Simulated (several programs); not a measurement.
# What each method gives for MgO (Fm-3m)

Measured values to be reproduced:
- volume: 9.347 Å³ an atom (from the lattice constants; cubic a; 300 K; a printed reference work on crystallographic data and neutron monochromator reference tables)

MgO (started from an entry of an open crystallographic database), relaxed with r2SCAN in the unnamed code, was computed with several methods. The symmetry is Fm-3m (No. 225, cubic); a = 4.204 Å in the conventional setting, 9.29 Å³ an atom. Mg has 6 O at 2.10 Å; O has 6 Mg at 2.10 Å. The values are computed, spin-unpolarised.

```cif
data_structure
_symmetry_space_group_name_H-M 'Fm-3m'
_symmetry_Int_Tables_number 225
_cell_length_a 4.2043
_cell_length_b 4.2043
_cell_length_c 4.2043
_cell_angle_alpha 90.000
_cell_angle_beta 90.000
_cell_angle_gamma 90.000
_cell_volume 74.32
loop_
_atom_site_label
_atom_site_type_symbol
_atom_site_symmetry_multiplicity
_atom_site_Wyckoff_symbol
_atom_site_fract_x
_atom_site_fract_y
_atom_site_fract_z
_atom_site_occupancy
Mg1 Mg 4 a 0.00000 0.00000 0.00000 1
O1 O 4 b 0.50000 0.00000 0.00000 1
```

Gaps and times are for a single point on this cell; volume and bulk modulus come from each method's own relaxation or energy curve at fixed shape. Times are rough, from shared hosts (AMD EPYC 7R43 64-Core Processor; Arm Neoverse V1; NVIDIA H100 80GB HBM3), and each method has its own mesh and cell size. A dagger marks a closed or tiny gap in a crystal that DFT finds insulating: a failure of the method or a wrong SCF state. PM6 (MOPAC), PM7 (MOPAC), GFN1-xTB (tblite), GFN2-xTB (tblite) treat a cluster of cells at its zone centre, which samples few k points: where these miss a band edge, the gap comes out too large for that reason alone. Gaps from k meshes are read at a limited set of points (mesh, symmetry points, PBE's band edges), so each method's own least gap may be somewhat smaller. xTB and the PM methods were fitted mostly to molecules, and can miss a solid's gap by electronvolts. Minimal bases can be far off for gaps. Times of the plane-wave ladder aren't listed, since it ran on unlike processors and cards. GLLB-SC's gap includes the derivative discontinuity. G0W0 is at finite bands, cutoff and mesh. d marks a direct gap, i an indirect one (no mark: not told apart), a dash a value that wasn't computed or didn't pass its checks.

```csv
method,kind,gap (eV),own volume (Å³/atom),bulk modulus (GPa),atoms computed,processor time
PBEsol,semilocal,–,9.36,–,2,–
light PBE (260 eV and a coarse mesh),light plane-wave,4.61 d,–,–,2,0.53 s
LDA,semilocal,4.71 d,8.99,–,2,–
PBE,semilocal,4.80 d,9.62,149,2,–
r2SCAN,semilocal,5.68 d,9.29,167,2,–
GFN1-xTB (tblite),tight binding,0.03†,–,–,cluster,–
GLLB-SC (GPAW),model potential,8.08,–,–,2,–
PBE/SZV (CP2K),small basis,2.15 d,–,–,2,–
GFN2-xTB (tblite),tight binding,0.87†,–,–,cluster,–
PBE/DZVP (CP2K),small basis,4.65 d,–,–,2,–
PBE/single zeta (GPAW),small basis,4.36 d,–,–,2,–
G0W0@LDA (140 eV screening cutoff),many-body,7.22,–,–,2,–
PM7 (MOPAC),semi-empirical,3.39,–,–,cluster,–
PBE0,hybrid,7.28 d,–,–,2,–
HSE06,hybrid,6.54 d,9.27,–,2,–
G0W0@PBE (260 eV screening cutoff),many-body,7.37,–,–,2,–
DDH-PBE0,hybrid,7.92 d,–,–,2,–
Hartree-Fock,exact exchange,15.70 d,–,–,2,–
PM6 (MOPAC),semi-empirical,3.17,–,–,cluster,–
G0W0@HSE06 (180 eV screening cutoff),many-body,8.14,–,–,2,–
r2SCANh,hybrid,6.55 d,–,–,2,–
G0W0@PBE0 (180 eV screening cutoff),many-body,8.34,–,–,2,–
G0W0@r2SCAN (180 eV screening cutoff),many-body,7.78,–,–,2,–
```

Against HSE06 (6.54 eV) and with closed or daggered gaps left aside, the nearest gap at the points sampled is that of r2SCANh (+0.01 eV) and the farthest that of Hartree-Fock (+9.16 eV). HSE06 is only a yardstick of convenience: for gaps this wide it usually falls short of measured ones, so a larger value can be the better one.

Volumes against r2SCAN's: PBEsol +0.7 %, LDA -3.2 %, PBE +3.6 %, HSE06 -0.2 %.

Comparison with experiment:
- Volume, measured 9.347 Å³ an atom: PBEsol +0.1 %, LDA -3.8 %, PBE +2.9 %, r2SCAN -0.6 %, HSE06 -0.8 %.
The calculations are for a static lattice; samples hold vibrations, temperature and, in optical gaps, excitons. A measured value is shown where most reports agree with it, and only for the quantities listed.
